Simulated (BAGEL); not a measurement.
# CH4S (methanethiol) at 4 levels

Aim: a comparison of 4 runs (B3LYP/6-31G*, B3LYP/cc-pVTZ, PBE0/cc-pVTZ, RI-MP2/cc-pVTZ) of CH4S (methanethiol). 

Program for the calculation: BAGEL 1.2.2.

**Experimental background.**

The best-established values are the rotational constants of the main isotopologue, CH₃³²SH, from a global fit to the torsional states vₜ = 0, 1 and 2: A = 3.4279249 ± 0.0000017, B = 0.4320294 ± 0.0000032 and C = 0.4132203 ± 0.0000021 cm⁻¹ [1]. The work includes millimetre and submillimetre spectra of the gas, taken at room temperature and 20–40 µbar [1]. The constants belong to the rho-axis system, so calculated principal-axis values of A and B must be transformed before comparison; C is unaffected by that rotation.

The same fit gives the threefold term of the methyl torsional barrier as V₃ = 441.69136 ± 0.00024 cm⁻¹, and an earlier fit printed beside it is lower by about 0.25 cm⁻¹ [1]. A compiled value is 443.029 ± 0.07 cm⁻¹ [2]. These differences exceed the fitting errors, perhaps because V₃ depends on the other terms in the torsional model.

Reference works give a first ionisation potential of 9.440 ± 0.005 eV [3], a proton affinity of 773.4 kJ/mol [6] and a total dipole moment of 1.52 D [7]. The standard enthalpy of formation of the gas is listed as −22.34 [4] and −22.3 kJ/mol [5], which agree within rounding. Relative to a static calculation, zero-point motion lowers the proton affinity by roughly 20 kJ/mol and normally leaves B and C slightly below their equilibrium values.

The compiled bond lengths are old microwave results: C–S 1.8170 ± 0.0002 Å and S–H 1.3298 ± 0.004 Å [9]. The narrow C–S uncertainty does not cover the difference between effective and equilibrium structures. The C–H length of 1.1045 ± 0.002 Å [9] is doubtful, being longer than is usual for a methyl C–H bond. Also doubtful for the free molecule is the methyl proton shift of 2.00 ppm [8], since such shifts are commonly tabulated for solutions.

Sources

[1] "Rotational spectroscopy of methyl mercaptan CH$_3$$^{32}$SH at millimeter and submillimeter wavelengths" (2019, arXiv:1908.07790)
[2] a printed reference work, on internal rotation barriers of small gas-phase molecules
[3] a printed reference work, on ionization potentials of molecular species
[4] a printed reference work, on thermodynamic data of sulfur compounds
[5] a printed reference work, on standard thermodynamic properties of carbon compounds
[6] a printed reference work, on gas-phase proton affinities of small molecules
[7] a printed reference work, on selected electric dipole moments of small molecules
[8] a printed reference work, on organic acidities, proton shifts and infrared bands
[9] a printed reference work, on bond lengths and angles of small carbon compounds

The runs below aren't set against these values.

## (1) The system as given

CH4S: 6 atoms, total charge 0, spin state singlet. SMILES: `CS`. Geometry: relaxed at GFN2-xTB.

Bond lengths: C1–S2 1.821 Å, C1–H3 1.086 Å, C1–H4 1.085 Å, C1–H5 1.086 Å, S2–H6 1.331 Å. Angles: C1–S2–H6 96.2°, S2–C1–H3 109.7°, S2–C1–H4 106.4°, S2–C1–H5 109.7°, H3–C1–H4 110.0°, H3–C1–H5 111.0°, H4–C1–H5 110.0°.

## (2) A single-point energy at B3LYP/6-31G(d) (density fitting with qzvpp-jkfit, spherical functions) (run 1)

Input file input.json:

```json
{ "bagel": [

{
  "title": "molecule",
  "basis": "6-31gs.json",
  "df_basis": "qzvpp-jkfit",
  "angstrom": true,
  "geometry": [
    { "atom": "C", "xyz": [      -0.147600,      -0.292240,      -0.383640 ] },
    { "atom": "S", "xyz": [       0.566370,       0.045410,       1.257020 ] },
    { "atom": "H", "xyz": [      -1.177690,       0.050770,      -0.412920 ] },
    { "atom": "H", "xyz": [      -0.111630,      -1.368700,      -0.517730 ] },
    { "atom": "H", "xyz": [       0.446400,       0.196670,      -1.149940 ] },
    { "atom": "H", "xyz": [       0.424140,       1.368100,       1.207200 ] }
  ]
},

{
  "title": "ks",
  "xc_func": "b3lyp"
},

{
  "title": "print",
  "file": "orbitals.molden",
  "orbitals": true
}

]}
```

The basis set 6-31G* is read from a file made from the Basis Set Exchange's data (not shown).

The run is started by

```
$ BAGEL_NUM_THREADS=1 BAGEL input.json > input.out
```

The log of the run:

```text
* using 1 threads per process

  ===============================================================
  ===============================================================

  *** Geometry ***

  { "atom" : "C", "xyz" : [     -0.278924,     -0.552254,     -0.724975 ] },
  { "atom" : "S", "xyz" : [      1.070284,      0.085812,      2.375424 ] },
  { "atom" : "H", "xyz" : [     -2.225512,      0.095941,     -0.780306 ] },
  { "atom" : "H", "xyz" : [     -0.210950,     -2.586468,     -0.978368 ] },
  { "atom" : "H", "xyz" : [      0.843574,      0.371652,     -2.173072 ] },
  { "atom" : "H", "xyz" : [      0.801508,      2.585334,      2.281277 ] },

  Number of auxiliary basis functions:      275

  Since a DF basis is specified, we compute 2- and 3-index integrals:
    o Being stored without compression. Storage requirement is 0.004 GB

  Number of basis functions:       40
  Number of electrons      :       26

    * METHOD: MOLECULE                             0.05

  *** Kohn-Sham DFT ***

    * Removing 9309 points whose weight is below 1.00e-10
    * Grid points: 80127

  === Nuclear Repulsion ===
    56.4144824538

       - DIIS with orbital gradients will be used.

  === KS iteration (b3lyp / 6-31gs.json) ===
      0       -417.07610004          0.20783027           0.11
      1       -419.26155143          0.20627583           0.09
      2       -416.34319852          0.16735502           0.08
      3       -432.16426070          0.13317381           0.08
      4       -438.34918397          0.04388773           0.08
      5       -438.53395024          0.02497978           0.08
      6       -438.60151764          0.02384265           0.08
      7       -438.67709051          0.00758466           0.08
      8       -438.69386843          0.00137828           0.08
      9       -438.69411548          0.00033246           0.08
     10       -438.69413180          0.00003223           0.08
     11       -438.69413198          0.00001156           0.08
     12       -438.69413199          0.00000280           0.08
     13       -438.69413199          0.00000219           0.08
     14       -438.69413200          0.00000008           0.08
     15       -438.69413200          0.00000004           0.08
     16       -438.69413200          0.00000001           0.08
     17       -438.69413200          0.00000000           0.08
    * SCF iteration converged.

    * Permanent dipole moment:
           (    0.286189,    -0.243512,     0.582106) a.u.

    * METHOD: KS                                   1.71

    * METHOD: PRINT                                0.00

  ===============================================================
```

It took 1.9 s on 1 thread of Arm Neoverse V2, shared host; peak memory 0.18 GiB.

## (3) The energy at B3LYP/cc-pVTZ (density fitting with qzvpp-jkfit) (run 2)

Input file job.json:

```json
{ "bagel" : [

{
  "title" : "molecule",
  "basis" : "cc-pvtz.json",
  "df_basis" : "qzvpp-jkfit",
  "angstrom" : "true",
  "geometry" : [
    { "atom" : "C", "xyz" : [   -0.147600,   -0.292240,   -0.383640 ] },
    { "atom" : "S", "xyz" : [    0.566370,    0.045410,    1.257020 ] },
    { "atom" : "H", "xyz" : [   -1.177690,    0.050770,   -0.412920 ] },
    { "atom" : "H", "xyz" : [   -0.111630,   -1.368700,   -0.517730 ] },
    { "atom" : "H", "xyz" : [    0.446400,    0.196670,   -1.149940 ] },
    { "atom" : "H", "xyz" : [    0.424140,    1.368100,    1.207200 ] }
  ]
},
{
  "title" : "ks",
  "xc_func" : "b3lyp"
},
{
  "title" : "print",
  "file" : "orbitals.molden",
  "orbitals" : "true"
}

]}
```

The basis set cc-pVTZ is read from a file made from the Basis Set Exchange's data (not shown).

The run is started by

```
$ BAGEL_NUM_THREADS=1 BAGEL job.json > job.out
```

The log of the run:

```text
* using 1 threads per process

  ===============================================================
  ===============================================================

  *** Geometry ***

  { "atom" : "C", "xyz" : [     -0.278924,     -0.552254,     -0.724975 ] },
  { "atom" : "S", "xyz" : [      1.070284,      0.085812,      2.375424 ] },
  { "atom" : "H", "xyz" : [     -2.225512,      0.095941,     -0.780306 ] },
  { "atom" : "H", "xyz" : [     -0.210950,     -2.586468,     -0.978368 ] },
  { "atom" : "H", "xyz" : [      0.843574,      0.371652,     -2.173072 ] },
  { "atom" : "H", "xyz" : [      0.801508,      2.585334,      2.281277 ] },

  Number of auxiliary basis functions:      275

  Since a DF basis is specified, we compute 2- and 3-index integrals:
    o Being stored without compression. Storage requirement is 0.032 GB

  Number of basis functions:      120
  Number of electrons      :       26

    * METHOD: MOLECULE                             0.11

  *** Kohn-Sham DFT ***

    * Removing 9309 points whose weight is below 1.00e-10
    * Grid points: 80127

  === Nuclear Repulsion ===
    56.4144824538

       - DIIS with orbital gradients will be used.

  === KS iteration (b3lyp / cc-pvtz.json) ===
      0       -391.59913419          0.09614517           0.31
      1       -316.86216874          0.24409614           0.31
      2       -393.65540383          0.10159114           0.31
      3       -421.96095989          0.10888391           0.32
      4       -431.26121058          0.09315462           0.31
      5       -431.21374124          0.08907963           0.31
      6       -431.52657634          0.09021715           0.31
      7       -432.37038857          0.08359862           0.32
      8       -417.50464054          0.12475234           0.31
      9       -438.19569410          0.03913066           0.31
     10       -438.53876798          0.02324650           0.31
     11       -438.74791320          0.00424857           0.31
     12       -438.75472898          0.00142304           0.31
     13       -438.75537292          0.00047726           0.31
     14       -438.75546024          0.00008241           0.31
     15       -438.75546384          0.00002052           0.31
     16       -438.75546400          0.00000627           0.31
     17       -438.75546403          0.00000111           0.31
     18       -438.75546403          0.00000019           0.31
     19       -438.75546403          0.00000007           0.31
     20       -438.75546403          0.00000002           0.32
     21       -438.75546403          0.00000000           0.32
    * SCF iteration converged.

    * Permanent dipole moment:
           (    0.256189,    -0.179704,     0.528713) a.u.

    * METHOD: KS                                   7.34

    * METHOD: PRINT                                0.02

  ===============================================================
```

Wall time 7.8 s (1 thread of Arm Neoverse V2, shared host); peak memory 0.44 GiB.

## (4) The energy at PBE0/cc-pVTZ (density fitting with qzvpp-jkfit) (run 3)

Input file input.json:

```json
{ "bagel" : [

{
  "title" : "molecule",
  "basis" : "cc-pvtz.json",
  "df_basis" : "qzvpp-jkfit",
  "angstrom" : true,
  "geometry" : [
    { "atom" : "C", "xyz" : [      -0.147600,      -0.292240,      -0.383640 ] },
    { "atom" : "S", "xyz" : [       0.566370,       0.045410,       1.257020 ] },
    { "atom" : "H", "xyz" : [      -1.177690,       0.050770,      -0.412920 ] },
    { "atom" : "H", "xyz" : [      -0.111630,      -1.368700,      -0.517730 ] },
    { "atom" : "H", "xyz" : [       0.446400,       0.196670,      -1.149940 ] },
    { "atom" : "H", "xyz" : [       0.424140,       1.368100,       1.207200 ] }
  ]
},

{
  "title" : "ks",
  "xc_func" : "pbe0"
},

{
  "title" : "print",
  "file" : "orbitals.molden",
  "orbitals" : true
}

]}
```

The basis set cc-pVTZ is read from a file made from the Basis Set Exchange's data (not shown).

The run is started by

```
$ BAGEL_NUM_THREADS=1 BAGEL input.json > input.out
```

The log of the run:

```text
* using 1 threads per process

  ===============================================================
  ===============================================================

  *** Geometry ***

  { "atom" : "C", "xyz" : [     -0.278924,     -0.552254,     -0.724975 ] },
  { "atom" : "S", "xyz" : [      1.070284,      0.085812,      2.375424 ] },
  { "atom" : "H", "xyz" : [     -2.225512,      0.095941,     -0.780306 ] },
  { "atom" : "H", "xyz" : [     -0.210950,     -2.586468,     -0.978368 ] },
  { "atom" : "H", "xyz" : [      0.843574,      0.371652,     -2.173072 ] },
  { "atom" : "H", "xyz" : [      0.801508,      2.585334,      2.281277 ] },

  Number of auxiliary basis functions:      275

  Since a DF basis is specified, we compute 2- and 3-index integrals:
    o Being stored without compression. Storage requirement is 0.032 GB

  Number of basis functions:      120
  Number of electrons      :       26

    * METHOD: MOLECULE                             0.11

  *** Kohn-Sham DFT ***

    * Removing 9309 points whose weight is below 1.00e-10
    * Grid points: 80127

  === Nuclear Repulsion ===
    56.4144824538

       - DIIS with orbital gradients will be used.

  === KS iteration (pbe0 / cc-pvtz.json) ===
      0       -391.44726927          0.09587643           0.31
      1       -317.75644023          0.23876812           0.31
      2       -393.61096203          0.09387983           0.31
      3       -421.17445747          0.11170973           0.31
      4       -429.94212378          0.10000605           0.31
      5       -426.30506629          0.10773436           0.31
      6       -426.27153683          0.10707651           0.31
      7       -430.39062736          0.08875232           0.31
      8       -415.94843792          0.12269972           0.31
      9       -438.39334992          0.01948182           0.31
     10       -438.48378088          0.01231127           0.31
     11       -438.53577933          0.00361778           0.31
     12       -438.54025690          0.00079669           0.31
     13       -438.54060672          0.00015307           0.31
     14       -438.54061494          0.00004063           0.31
     15       -438.54061562          0.00001303           0.31
     16       -438.54061568          0.00000308           0.31
     17       -438.54061569          0.00000215           0.31
     18       -438.54061569          0.00000020           0.31
     19       -438.54061569          0.00000003           0.31
     20       -438.54061569          0.00000001           0.31
     21       -438.54061569          0.00000000           0.31
    * SCF iteration converged.

    * Permanent dipole moment:
           (    0.263858,    -0.190008,     0.543558) a.u.

    * METHOD: KS                                   7.22

    * METHOD: PRINT                                0.02

  ===============================================================
```

Wall time 7.5 s (1 thread of Arm Neoverse V2, shared host); peak memory 0.44 GiB.

## (5) A single-point energy at RI-MP2/cc-pVTZ (density fitting with qzvpp-jkfit) (run 4)

Input file mp2.json:

```json
{ "bagel" : [

{
  "title" : "molecule",
  "basis" : "cc-pvtz.json",
  "df_basis" : "qzvpp-jkfit",
  "angstrom" : true,
  "geometry" : [
    { "atom" : "C", "xyz" : [      -0.147600,      -0.292240,      -0.383640 ] },
    { "atom" : "S", "xyz" : [       0.566370,       0.045410,       1.257020 ] },
    { "atom" : "H", "xyz" : [      -1.177690,       0.050770,      -0.412920 ] },
    { "atom" : "H", "xyz" : [      -0.111630,      -1.368700,      -0.517730 ] },
    { "atom" : "H", "xyz" : [       0.446400,       0.196670,      -1.149940 ] },
    { "atom" : "H", "xyz" : [       0.424140,       1.368100,       1.207200 ] }
  ]
},

{
  "title" : "hf",
  "charge" : 0
},

{
  "title" : "mp2",
  "charge" : 0,
  "ncore" : 6
}

]}
```

The basis set cc-pVTZ is read from a file made from the Basis Set Exchange's data (not shown).

The run is started by

```
$ BAGEL_NUM_THREADS=1 BAGEL mp2.json > mp2.out
```

The log of the run:

```text
* using 1 threads per process

  ===============================================================
  ===============================================================

  *** Geometry ***

  { "atom" : "C", "xyz" : [     -0.278924,     -0.552254,     -0.724975 ] },
  { "atom" : "S", "xyz" : [      1.070284,      0.085812,      2.375424 ] },
  { "atom" : "H", "xyz" : [     -2.225512,      0.095941,     -0.780306 ] },
  { "atom" : "H", "xyz" : [     -0.210950,     -2.586468,     -0.978368 ] },
  { "atom" : "H", "xyz" : [      0.843574,      0.371652,     -2.173072 ] },
  { "atom" : "H", "xyz" : [      0.801508,      2.585334,      2.281277 ] },

  Number of auxiliary basis functions:      275

  Since a DF basis is specified, we compute 2- and 3-index integrals:
    o Being stored without compression. Storage requirement is 0.032 GB

  Number of basis functions:      120
  Number of electrons      :       26

    * METHOD: MOLECULE                             0.11

  *** RHF ***

  === Nuclear Repulsion ===
    56.4144824538

      * DIIS with orbital gradients will be used.

  === RHF iteration (cc-pvtz.json) ===
      0       -437.66573623          0.01434901           0.03
      1       -437.74247157          0.00565443           0.04
      2       -437.75492863          0.00167670           0.04
      3       -437.75632310          0.00027882           0.04
      4       -437.75638316          0.00007373           0.04
      5       -437.75638833          0.00002149           0.04
      6       -437.75638873          0.00000564           0.04
      7       -437.75638876          0.00000165           0.04
      8       -437.75638876          0.00000052           0.04
      9       -437.75638876          0.00000017           0.04
     10       -437.75638876          0.00000005           0.04
     11       -437.75638876          0.00000002           0.04
     12       -437.75638876          0.00000000           0.04
    * SCF iteration converged.

    * Permanent dipole moment:
           (    0.275768,    -0.194868,     0.568884) a.u.

    * METHOD: HF                                   0.56

  *** RHF ***

  === Nuclear Repulsion ===
    56.4144824538

      * DIIS with orbital gradients will be used.

  === RHF iteration (cc-pvtz.json) ===
      0       -437.75638876          0.00000000           0.03
    * SCF iteration converged.

    * Permanent dipole moment:
           (    0.275768,    -0.194868,     0.568884) a.u.

  === DF-MP2 calculation ===

    * freezing 6 orbitals
    * 3-index integral transformation done
    * assembly done

      MP2 correlation energy:   -0.3625195057      0.02

      MP2 total energy:       -438.1189082655

    * METHOD: MP2                                  0.10

  ===============================================================
```

It took 0.95 s on 1 thread of Arm Neoverse V2, shared host; peak memory 0.095 GiB.

## (6) All runs side by side

```
run                                                                 level  frozen core orbitals  energy (Eh)  dipole moment (D)  HOMO energy (eV)  LUMO energy (eV)  wall time
  1  B3LYP/6-31G* (density fitting with qzvpp-jkfit, spherical functions)                     –  -438.694132               1.76             -6.40              0.84      1.9 s
  2                      B3LYP/cc-pVTZ (density fitting with qzvpp-jkfit)                     –  -438.755464               1.56             -6.53              0.22      7.8 s
  3                       PBE0/cc-pVTZ (density fitting with qzvpp-jkfit)                     –  -438.540616               1.61             -6.77              0.53      7.5 s
  4                     RI-MP2/cc-pVTZ (density fitting with qzvpp-jkfit)                     6  -438.118908                  –                 –                 –     0.95 s
```

## (7) Outcome

```
                                          quantity          value
                               run 4: total energy  -438.11891 Eh
run 4: correlation energy (6 core orbitals frozen)     -362.5 mEh
```

Over runs 1, 2, 3 the dipole moment (its size) runs from 1.56 D (B3LYP/cc-pVTZ) to 1.76 D (B3LYP/6-31G*). Over runs 1, 2, 3 the HOMO–LUMO gap runs from 6.75 eV (B3LYP/cc-pVTZ) to 7.31 eV (PBE0/cc-pVTZ). Totals of different functionals can't be ranked against each other. All runs together took 18 s, the longest 7.8 s.
